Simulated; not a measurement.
# GaAs: Cu on a Ga site

What does a Cu on a Ga site cost in GaAs, and how do its neighbours move? It is set in a cell of 32 host atoms, in the charges 0, -1.

Method: DFT LDA, scalar-relativistic, plane waves, PAW.

**What was measured.**

From a printed reference work, textbook, for a bulk crystal of GaAs at 298 K: lattice constant a 5.65325 ± 0.00002 Å.

The runs below are set against these values where they give the same quantity.

**1. The structure to begin with**

The structure is cubic, space group F-43m (No. 216). The conventional cell has a = 5.750 Å, b = 5.750 Å, c = 5.750 Å, α = 90.00°, β = 90.00°, γ = 90.00°. Around Ga (site symmetry -43m) lie 4 As at 2.49 Å. As (site symmetry -43m) has 4 Ga at 2.49 Å as nearest neighbours.

Coordinates:

```cif
data_structure
_symmetry_space_group_name_H-M 'F-43m'
_symmetry_Int_Tables_number 216
_cell_length_a 5.7502
_cell_length_b 5.7502
_cell_length_c 5.7502
_cell_angle_alpha 90.000
_cell_angle_beta 90.000
_cell_angle_gamma 90.000
_cell_volume 190.13
loop_
_atom_site_label
_atom_site_type_symbol
_atom_site_symmetry_multiplicity
_atom_site_Wyckoff_symbol
_atom_site_fract_x
_atom_site_fract_y
_atom_site_fract_z
_atom_site_occupancy
Ga1 Ga 4 a 0.00000 0.00000 0.00000 1
As1 As 4 c 0.25000 0.25000 0.25000 1
```

Source of the structure: the Materials Project (structure only).

**2. A first look at the start**

Input file input.yaml:

```yaml
crystal:
  lattice:
    - [0.0, 2.87509105, 2.87509105]
    - [2.87509105, 0.0, 2.87509105]
    - [2.87509105, 2.87509105, 0.0]
  atoms:
    - { symbol: Ga, position: [0.0, 0.0, 0.0] }
    - { symbol: As, position: [0.75, 0.75, 0.75] }
basis:
  ecutwfc: 420
kpoints:
  mp_grid: { grid: [6, 6, 6] }
hamiltonian:
  xc: lda
scf:
  occupations: { method: gaussian, width: 0.1 }
output:
  forces: true
  stress: true
  eigenvalues: true
```

Launch:

```bash
$ dft run input.yaml --threads 4 --pin off --max-ram 8192MiB --backend cpu --events-out ev --progress --plain --runs-dir out
```

The program printed (excerpt; [...] marks lines left out):

```text
Warning: RAYON_NUM_THREADS=4 ignored (pool sized by the plan → 4); use --threads N
[...]
Pseudopotentials: kind: paw
Pseudopotential: Ga, paw, valence charge 13, recommended cutoff 420 eV (normal), Ga.paw
Pseudopotential: As, paw, valence charge 15, recommended cutoff 420 eV (normal), As.paw
Functional definition: SPW92
[...]
Crystal: 2 atoms, lattice volume = 47.532 Å³
Basis set: ecut = 420 eV, 941 PW (Γ)
Bands: 18, of which v1, the nominal top of the filled ones, is band 14 counted from 1 (13 counted from 0)
Symmetry: 24 space group operations
Space group: F-43m (ITA 216), of the structure as read, at distance tolerance 3.6e-5 Å
k-points: 16 of 216 (time reversal used)
[...]
SCF converged after 6 iterations
Free energy (F): -8481.213051 eV
[...]
E sigma→0 (E₀):  -8481.212671 eV
Entropy (-TS):   -0.000761 eV (-0.381 meV/atom)
Fermi energy:    7.242201 eV
[...]
--- Forces (eV/Å), atoms counted from 1 ---
  atom   1  Ga    -0.00000000     0.00000000    -0.00000000
  atom   2  As     0.00000000    -0.00000000     0.00000000
[...]
--- Stress (GPa, compression-positive) ---
       -4.667359      -0.000000      -0.000000
       -0.000000      -4.667359       0.000000
       -0.000000       0.000000      -4.667359
  P = ⅓ Tr σ = -4.6674 GPa (-46.674 kbar)
--- Band table (eV; the first three rows and the last of 16) ---
  k-point 0: bands = ["-28.0251", "-28.0251", "-28.0251", "-28.0168", "-28.0168", "-7.6140", "-7.6140", "-7.6140", "-7.5477", "-7.5477", "-5.2243", "7.1205", "7.2090", "7.2090", "7.2090", "10.8719", "10.8719", "10.8719"]
[...]
```

Wall time 1.1 s (4 threads of Arm Neoverse V1, shared host); peak memory 0.31 GiB.

Read-out: pressure -4.7 GPa, largest force 0.00 eV/Å, gap on this mesh none (metal). By this gap the next run takes a mesh of 12×12×12.

**3. Full relaxation**

Edit input.yaml of step 2 so:

```diff
@@ -11,3 +11,3 @@
 kpoints:
-  mp_grid: { grid: [6, 6, 6] }
+  mp_grid: { grid: [12, 12, 12] }
 hamiltonian:
@@ -20 +20,10 @@
   eigenvalues: true
+  write_density: true
+  write_potential: true
+  elf: true
+  volumetric_format: npy
+relax:
+  adjacent_minimum: "off"
+  f_tol: 0.005
+  max_steps: 80
+  cell: { stress_tol: 0.05 }
```

Launch:

```bash
$ dft run input.yaml --threads 4 --pin off --max-ram 8192MiB --backend cpu --events-out ev --progress --plain --runs-dir out
```

The program printed:

```text
Warning: RAYON_NUM_THREADS=4 ignored (pool sized by the plan → 4); use --threads N
Engine: dft, aarch64-unknown-linux-gnu
[... 4 set-up lines as earlier in the session ...]
  exchange = slater_x
  correlation = pw_c
Crystal: 2 atoms, lattice volume = 47.532 Å³
Basis set: ecut = 420 eV, 941 PW (Γ)
Bands: 18, of which v1, the nominal top of the filled ones, is band 14 counted from 1 (13 counted from 0)
[... 2 set-up lines as earlier in the session ...]
k-points: 72 of 1728 (time reversal used)
Non-local potential: Ga, projectors of the file, l = 0: 2, l = 1: 2, l = 2: 3, l = 3: 1
Non-local potential: As, projectors of the file, l = 0: 2, l = 1: 2, l = 2: 3, l = 3: 1
PAW form: soft (Blöchl's): semilocal exchange-correlation on the pseudo side does not see the compensation charge
PAW frozen core: Ga, regenerated for the run's functional, and the local potential with it (the file was generated under x = pbe(κ = 0.804, μ = 0.2195149727645171), c = pbe(β = 0.06672455060314922))
PAW frozen core: As, regenerated for the run's functional, and the local potential with it (the file was generated under x = pbe(κ = 0.804, μ = 0.2195149727645171), c = pbe(β = 0.06672455060314922))
PAW one-centre angular grid: Ga, 590 points (default); XC on 64 Gauss nodes
PAW one-centre angular grid: As, 590 points (default); XC on 64 Gauss nodes
Initial density: superposition of atomic densities (neutral atoms: chi_scale 0, normalization atom), corrected by the library's trained network
Initial wavefunctions: pseudopotential atomic-orbital guess
Functional: x = slater, c = lda
SCF iter   1: F=—  HF=-8481.243875 eV  |F-HF|=—  |Δ(HF+E_count)|=         —  Δρ=5.30e-3  dr2=9.72e-3  ethr=1.77e-3  ⟨swp⟩=5.3  Hψ=6030  notcnv=0
preconditioner: auto → none  [insulator: Δε(μ)=0.676 eV  Ē_g=15.226 eV  σ=0.100 eV  W_gap=0.77  n_scr=14 (ndim 8)  ℏωp=22.9 eV  f_vac=0.105  D(μ)=0.03/eV (n_scr^D=0)  ε∞_Penn≈3.3]
SCF iter   2: F=—  HF=-8481.240563 eV  |F-HF|=—  |Δ(HF+E_count)|=   3.31e-3  Δρ=2.58e-3  dr2=1.31e-3  ethr=3.47e-5  ⟨swp⟩=2.2  Hψ=2557  notcnv=0
SCF iter   3: F=—  HF=-8481.240445 eV  |F-HF|=—  |Δ(HF+E_count)|=   1.17e-4  Δρ=8.04e-4  dr2=2.37e-4  ethr=4.69e-6  ⟨swp⟩=2.0  Hψ=1930  notcnv=0
SCF iter   4: F=—  HF=-8481.240373 eV  |F-HF|=—  |Δ(HF+E_count)|=   7.26e-5  Δρ=2.70e-4  dr2=1.53e-5  ethr=8.46e-7  ⟨swp⟩=2.0  Hψ=1943  notcnv=0
SCF iter   5: F=—  HF=-8481.240371 eV  |F-HF|=—  |Δ(HF+E_count)|=   2.14e-6  Δρ=2.01e-5  dr2=1.04e-7  ethr=5.46e-8  ⟨swp⟩=2.0  Hψ=1798  notcnv=0
SCF iter   6: F=-8481.240371 eV  HF=-8481.240371 eV  |F-HF|=2.54e-8  |Δ(HF+E_count)|=   4.00e-9  Δρ=7.24e-6  dr2=1.32e-8  ethr=3.57e-10  ⟨swp⟩=8.6  Hψ=9354  notcnv=0
SCF 1 converged in 6 iterations: F = -8481.240371 eV  dr2 = 1.32e-8
relax step   1: F+E_penalty+E_count = -8481.24037065 eV  Δ(F+E_penalty+E_count) = +0.000e0 eV  max|allowed force component| = 1.411e-16 eV/Å  Δτ_max = 0.0000 Å  P = -4.782 GPa  Ω = 47.532 Å³  (6 SCF iters, dr2 threshold 1.00e-7 eV, accepted)
[... 14 lines left out ...]
relax step   2: F+E_penalty+E_count = -8481.29692325 eV  Δ(F+E_penalty+E_count) = -5.655e-2 eV  max|allowed force component| = 3.010e-17 eV/Å  Δτ_max = 0.0000 Å  P = -0.765 GPa  Ω = 44.449 Å³  energy of the carried Pulay correction = +5.232e-4 eV  (6 SCF iters, dr2 threshold 2.00e-7 eV, accepted)
[... 17 lines left out ...]
relax step   4: F+E_penalty+E_count = -8481.29813170 eV  Δ(F+E_penalty+E_count) = -1.650e-5 eV  max|allowed force component| = 2.400e-17 eV/Å  Δτ_max = 0.0000 Å  P = -0.003 GPa  Ω = 43.984 Å³  energy of the carried Pulay correction = +6.052e-4 eV  (3 SCF iters, dr2 threshold 4.14e-8 eV, accepted)
[... 10 lines left out ...]
relax step   5: F+E_penalty+E_count = -8481.29756328 eV  Δ(F+E_penalty+E_count) = +5.684e-4 eV  max|allowed force component| = 3.527e-17 eV/Å  Δτ_max = 0.0000 Å  P = -0.006 GPa  Ω = 43.984 Å³  stress off target by 5.66e-3 GPa  SCF on the basis re-selected at this cell (its energy is not comparable with the rows above)  (6 SCF iters)
[... 1 line left out ...]
SCF converged after 6 iterations
Free energy (F): -8481.297563 eV
Harris-Foulkes:  -8481.297563 eV  (|F-HF|=0.00e0)
Internal energy: -8481.297563 eV  (E = F + TS)
E sigma→0 (E₀):  -8481.297563 eV
Entropy (-TS):   -0.000000 eV (-0.000 meV/atom)
Fermi energy:    8.491611 eV
--- Per-component energies (eV) ---
  E_band       = -315.035914
  E_kinetic    = 220.937662
  E_local      = -3887.743092  (includes V_loc(G=0)·N_el)
  E_nonlocal   = -238.592239
  E_hartree    = 1958.217719
  E_xc         = -148.328585
  E_vxc        = -138.914596  (∫ρ·V_xc dr)
  E_paw        = -3666.630249  (= ΣΔE_a)
  E_vpaw       = -187.158934  (= ΣTr[D̂ρ^β])
  E_aug_tail   = -0.000107  (compensation charges beyond the density's cutoff)
  E_ewald      = -2722.962383
  E_core_change = 3.803710  (= ΣΔE_core)
  E_smearing   = -0.000000  (= −TS)
  E_closure    = 0.000000  (closes the sum)
  Σ components = -8481.297563   (vs F -8481.297563, Δ=0.00e0)
--- Forces (eV/Å), atoms counted from 1 ---
  atom   1  Ga    -0.00000000    -0.00000000     0.00000000
  atom   2  As     0.00000000     0.00000000     0.00000000
  max |Σ_I F_I| component: 5.90e-17 eV/Å
--- Stress (GPa, compression-positive) ---
       -0.005659      -0.000000       0.000000
       -0.000000      -0.005659       0.000000
       -0.000000       0.000000      -0.005659
  P = ⅓ Tr σ = -0.0057 GPa (-0.057 kbar)
--- Band table (eV; the first three rows and the last of 72) ---
  k-point 0: bands = ["-27.0886", "-27.0886", "-27.0886", "-27.0775", "-27.0775", "-6.7099", "-6.7099", "-6.7099", "-6.6250", "-6.6250", "-4.7399", "8.2379", "8.2379", "8.2379", "8.7242", "11.9334", "11.9334", "11.9334"]
  k-point 1: bands = ["-27.0886", "-27.0885", "-27.0885", "-27.0775", "-27.0775", "-6.7170", "-6.7081", "-6.7081", "-6.6252", "-6.6252", "-4.6549", "6.9846", "8.1186", "8.1186", "9.5834", "12.0872", "12.1085", "12.1085"]
  k-point 2: bands = ["-27.0885", "-27.0883", "-27.0883", "-27.0775", "-27.0775", "-6.7353", "-6.7034", "-6.7034", "-6.6253", "-6.6253", "-4.4074", "5.4494", "7.8399", "7.8399", "9.8334", "12.4977", "12.4977", "12.8979"]
  k-point 71: bands = ["-27.0883", "-27.0879", "-27.0866", "-27.0777", "-27.0768", "-6.8182", "-6.6758", "-6.6621", "-6.6368", "-6.6214", "-2.0660", "1.4370", "4.5555", "4.7462", "12.8914", "12.8993", "13.6262", "14.2068"]
--- Relaxed structure (4 steps of the walk, 4 accepted, 1 SCFs on fresh bases) ---
  F+E_penalty+E_count = -8481.29756328 eV   max|allowed force component| = 3.527e-17 eV/Å   (the final SCF, on the basis selected at the relaxed cell)
  cell:  # Å, volume = 43.9836 Å³
    - [-4.522142679194835e-34, 2.8016907953497006, 2.8016907953497006]
    - [2.8016907953497006, 6.19724623500926e-33, 2.8016907953497006]
    - [2.8016907953497006, 2.8016907953497006, 5.732293537007539e-33]
  atoms:
    - { symbol: Ga, position: [1.0742301641572324e-33, -8.962966195907535e-34, -1.0351545622132212e-33] }
    - { symbol: As, position: [0.7500000000000001, 0.7500000000000001, 0.7500000000000001] }
```

It took 9.9 s on 4 threads of Arm Neoverse V1, shared host; peak memory 0.43 GiB.

Step by step:

| step | energy from step 1 (eV/cell) | largest force component (eV/Å) | pressure (GPa) | volume (Å³) |
| --- | --- | --- | --- | --- |
| 1 | 0.0000 | 0.0000 | -4.78 | 47.53 |
| 2 | -0.0566 | 0.0000 | -0.77 | 44.45 |
| 3 | -0.0577 | 0.0000 | 0.13 | 43.91 |
| 4 | -0.0578 | 0.0000 | 0.00 | 43.98 |
| 5 | -0.0572 | 0.0000 | -0.01 | 43.98 |

Step 1 is the start. Step 5 repeats the geometry before it on a plane-wave basis chosen anew for that cell, so its energy need not be comparable with the rows above.

Lengths and angles in the start's conventional setting:

|  | before | after | change |
| --- | --- | --- | --- |
| a (Å) | 5.750 | 5.603 | -2.6 % |
| b (Å) | 5.750 | 5.603 | -2.6 % |
| c (Å) | 5.750 | 5.603 | -2.6 % |
| volume (Å³/atom) | 23.77 | 21.99 | -7.5 % |
| shortest distance (Å) | 2.490 | 2.426 | -2.6 % |
| space group (0.01 Å) | F-43m | F-43m | same |

The run keeps the 24 symmetry operations of the start, so it could not have lowered the symmetry.

Axes a, b and c in the maps are those of this run's conventional cell (a, b, c = 5.603, 5.603, 5.603 Å).

Density in a lattice plane of the grid's cell (edges 5.60 and 5.60 Å, at 0.000 of the third edge), which holds Ga.

Values in e/Å³, 12 rows by 12 columns:
```
 7.20  1.63  0.33  0.14  0.07  0.04  0.03  0.04  0.07  0.14  0.33  1.62
 0.44  0.33  0.22  0.15  0.10  0.07  0.05  0.07  0.10  0.15  0.22  0.33
 0.13  0.13  0.15  0.17  0.15  0.14  0.13  0.14  0.15  0.15  0.15  0.14
 0.05  0.07  0.10  0.15  0.22  0.33  0.44  0.33  0.22  0.15  0.10  0.07
 0.03  0.04  0.07  0.13  0.33  1.63  7.20  1.62  0.33  0.14  0.07  0.04
 0.02  0.03  0.05  0.13  0.44  7.20 52.22  7.20  0.44  0.13  0.05  0.03
 0.03  0.04  0.07  0.14  0.33  1.62  7.20  1.63  0.33  0.14  0.07  0.04
 0.05  0.07  0.10  0.15  0.22  0.33  0.44  0.33  0.22  0.15  0.10  0.07
 0.13  0.14  0.15  0.15  0.15  0.14  0.13  0.13  0.15  0.17  0.15  0.14
 0.44  0.33  0.22  0.15  0.10  0.07  0.05  0.07  0.10  0.15  0.22  0.33
 7.20  1.62  0.33  0.14  0.07  0.04  0.03  0.04  0.07  0.13  0.33  1.63
52.22  7.20  0.44  0.13  0.05  0.03  0.02  0.03  0.05  0.13  0.44  7.20
```
Columns run along the first of these edges and rows up along the second, over one cell in 12 and 12 even steps from the bottom left corner. Atoms in the plane (fractional): Ga at (0.00, 0.00), Ga at (0.50, 0.50).

ELF in the same plane.

Ten even steps from ' ' (0.01) to '@' (0.52):
```
    ::==++**++--..              ..--++**++==::  
::::==++**####++--....      ....--++####**++==::
==++++**%%@@%%##++--::......::--++##%%@@%%**++++
++++**%%@@@@@@%%##++==--::--==++##%%@@@@@@%%**++
==++**##@@@@@@@@@@##**++==++**##@@@@@@@@@@##**++
::--==++##%%@@@@@@%%**++++++**%%@@@@@@%%##++==--
....::--++##%%@@%%**++++==++++**%%@@%%##++--::..
    ....--++####**++==::::::==++**####++--....  
        ..--++**++==::      ::==++**++--..      
        ..::==++==--..  @@  ..--==++==::..      
        ..--++**++==::      ::==++**++--..      
    ....--++####**++==::::::==++**####++--....  
....::--++##%%@@%%**++++==++++**%%@@%%##++--::..
::--==++##%%@@@@@@%%**++++++**%%@@@@@@%%##++==--
==++**##@@@@@@@@@@##**++==++**##@@@@@@@@@@##**++
++++**%%@@@@@@%%##++==--::--==++##%%@@@@@@%%**++
==++++**%%@@%%##++--::......::--++##%%@@%%**++++
::::==++**####++--....      ....--++####**++==::
    ::==++**++--..              ..--++**++==::  
@@  ..--==++==::..              ..::==++==--..  
```
Columns run along the first of these edges and rows up along the second, over one cell in 24 and 20 even steps from the bottom left corner. Atoms in the plane (fractional): Ga at (0.00, 0.00), Ga at (0.50, 0.50).

Both are smooth fields of the valence electrons: close to the nuclei they are not physical.

The highest ELF values outside the cores: 0.76 on the As–Ga line, 1.0 Å from As.

**4. Relaxation repeated from the new cell**

Edit input.yaml of step 3 so:

```diff
@@ -2,5 +2,5 @@
   lattice:
-    - [0.0, 2.87509105, 2.87509105]
-    - [2.87509105, 0.0, 2.87509105]
-    - [2.87509105, 2.87509105, 0.0]
+    - [0.0, 2.8016907953, 2.8016907953]
+    - [2.8016907953, 0.0, 2.8016907953]
+    - [2.8016907953, 2.8016907953, 0.0]
   atoms:
@@ -15,3 +15,3 @@
 scf:
-  occupations: { method: gaussian, width: 0.1 }
+  occupations: { method: gaussian, width: 0.02 }
 output:
```

Launch:

```bash
$ dft run input.yaml --threads 4 --pin off --max-ram 8192MiB --backend cpu --events-out ev --progress --plain --runs-dir out
```

The program printed (excerpt; [...] marks lines left out):

```text
Warning: RAYON_NUM_THREADS=4 ignored (pool sized by the plan → 4); use --threads N
[...]
[... 4 set-up lines as earlier in the session ...]
[...]
Crystal: 2 atoms, lattice volume = 43.984 Å³
Basis set: ecut = 420 eV, 869 PW (Γ)
[...]
--- Relaxed structure (1 steps of the walk, 1 accepted, 1 SCFs on fresh bases) ---
  F+E_penalty+E_count = -8481.29756326 eV   max|allowed force component| = 1.203e-16 eV/Å   (the final SCF, on the basis selected at the relaxed cell)
  cell:  # Å, volume = 43.9836 Å³
    - [0.0, 2.8016907953, 2.8016907953]
    - [2.8016907953, 0.0, 2.8016907953]
    - [2.8016907953, 2.8016907953, 0.0]
  atoms:
    - { symbol: Ga, position: [0.0, 0.0, 0.0] }
    - { symbol: As, position: [0.75, 0.75, 0.75] }
```

Run time: 4.4 s. Hardware: 4 threads of Arm Neoverse V1, shared host; peak memory 0.4 GiB.

Relaxation path:

```
step  E - E(step 1) (eV/cell)  largest force component (eV/Å)  pressure (GPa)  volume (Å³)
   1                   0.0000                          0.0000           -0.01        43.98
   2                   0.0000                          0.0000           -0.01        43.98
```

Step 1 is the start. Step 2 repeats the geometry before it on a plane-wave basis chosen anew for that cell, so its energy need not be comparable with the rows above.

Lengths and angles in the start's conventional setting:

|  | before | after | change |
| --- | --- | --- | --- |
| a (Å) | 5.603 | 5.603 | 0.0 % |
| b (Å) | 5.603 | 5.603 | 0.0 % |
| c (Å) | 5.603 | 5.603 | 0.0 % |
| volume (Å³/atom) | 21.99 | 21.99 | 0.0 % |
| shortest distance (Å) | 2.426 | 2.426 | 0.0 % |
| space group (0.01 Å) | F-43m | F-43m | same |

The run keeps the 24 symmetry operations of the start, so it could not have lowered the symmetry.

Axes a, b and c in the maps are those of this run's conventional cell (a, b, c = 5.603, 5.603, 5.603 Å).

Density in a lattice plane of the grid's cell (edges 5.60 and 5.60 Å, at 0.000 of the third edge), which holds Ga.

Ten even steps from '0' (0.02 e/Å³) to '9' (52.22 e/Å³):
```
420000000000000000000002
000000000000000000000000
000000000000000000000000
000000000000000000000000
000000000000000000000000
000000000000000000000000
000000000000000000000000
000000000000000000000000
000000000002420000000000
000000000015951000000000
000000000002420000000000
000000000000000000000000
000000000000000000000000
000000000000000000000000
000000000000000000000000
000000000000000000000000
000000000000000000000000
000000000000000000000000
420000000000000000000002
951000000000000000000015
```
Columns run along the first of these edges and rows up along the second, over one cell in 24 and 20 even steps from the bottom left corner. Atoms in the plane (fractional): Ga at (0.00, 0.00), Ga at (0.50, 0.50).

ELF in the same plane.

Ten even steps from ' ' (0.01) to '@' (0.52):
```
    ::==++**++--..              ..--++**++==::  
::::==++**####++--....      ....--++####**++==::
==++++**%%@@%%##++--::......::--++##%%@@%%**++++
++++**%%@@@@@@%%##++==--::--==++##%%@@@@@@%%**++
==++**##@@@@@@@@@@##**++==++**##@@@@@@@@@@##**++
::--==++##%%@@@@@@%%**++++++**%%@@@@@@%%##++==--
....::--++##%%@@%%**++++==++++**%%@@%%##++--::..
    ....--++####**++==::::::==++**####++--....  
        ..--++**++==::      ::==++**++--..      
        ..::==++==--..  @@  ..--==++==::..      
        ..--++**++==::      ::==++**++--..      
    ....--++####**++==::::::==++**####++--....  
....::--++##%%@@%%**++++==++++**%%@@%%##++--::..
::--==++##%%@@@@@@%%**++++++**%%@@@@@@%%##++==--
==++**##@@@@@@@@@@##**++==++**##@@@@@@@@@@##**++
++++**%%@@@@@@%%##++==--::--==++##%%@@@@@@%%**++
==++++**%%@@%%##++--::......::--++##%%@@%%**++++
::::==++**####++--....      ....--++####**++==::
    ::==++**++--..              ..--++**++==::  
@@  ..--==++==::..              ..::==++==--..  
```
Columns run along the first of these edges and rows up along the second, over one cell in 24 and 20 even steps from the bottom left corner. Atoms in the plane (fractional): Ga at (0.00, 0.00), Ga at (0.50, 0.50).

Both are smooth fields of the valence electrons: close to the nuclei they are not physical.

Outside the cores ELF peaks at 0.76 on the As–Ga line, 1.0 Å from As.

**5. The gap over the whole zone of the host**

Edit input.yaml of step 4 so:

```diff
@@ -10,4 +10,6 @@
   ecutwfc: 420
+  xc_grid: 2
 kpoints:
   mp_grid: { grid: [12, 12, 12] }
+  band_path: { path: [VBM, CBM], npoints: 2 }
 hamiltonian:
@@ -20,10 +22 @@
   eigenvalues: true
-  write_density: true
-  write_potential: true
-  elf: true
-  volumetric_format: npy
-relax:
-  adjacent_minimum: "off"
-  f_tol: 0.005
-  max_steps: 80
-  cell: { stress_tol: 0.05 }
```

Launch:

```bash
$ dft run input.yaml --threads 4 --pin off --max-ram 8192MiB --backend cpu --events-out ev --progress --plain --runs-dir out
```

The program printed (excerpt; [...] marks lines left out):

```text
[...]
SCF converged after 6 iterations
Free energy (F): -8481.297564 eV
[...]
E sigma→0 (E₀):  -8481.297564 eV
Fermi energy:    8.481527 eV
[...]
--- Forces (eV/Å), atoms counted from 1 ---
  atom   1  Ga    -0.00000000     0.00000000     0.00000000
  atom   2  As     0.00000000    -0.00000000    -0.00000000
[...]
--- Stress (GPa, compression-positive) ---
       -0.005718       0.000000       0.000000
       -0.000000      -0.005718       0.000000
       -0.000000       0.000000      -0.005718
  P = ⅓ Tr σ = -0.0057 GPa (-0.057 kbar)
--- Band table (eV; the first three rows and the last of 72) ---
  k-point 0: bands = ["-27.0885", "-27.0885", "-27.0885", "-27.0775", "-27.0775", "-6.7097", "-6.7097", "-6.7097", "-6.6249", "-6.6249", "-4.7399", "8.2379", "8.2379", "8.2379", "8.7242", "11.9334", "11.9334", "11.9334"]
[...]
```

Run time: 2.9 s. Hardware: 4 threads of Arm Neoverse V1, shared host; peak memory 0.38 GiB.

Valence top (0.000, 0.000, 0.000), conduction bottom (0.000, 0.000, 0.000) in fractional k; the gap is 0.486 eV.

(Part 1 of 3 ends here.)
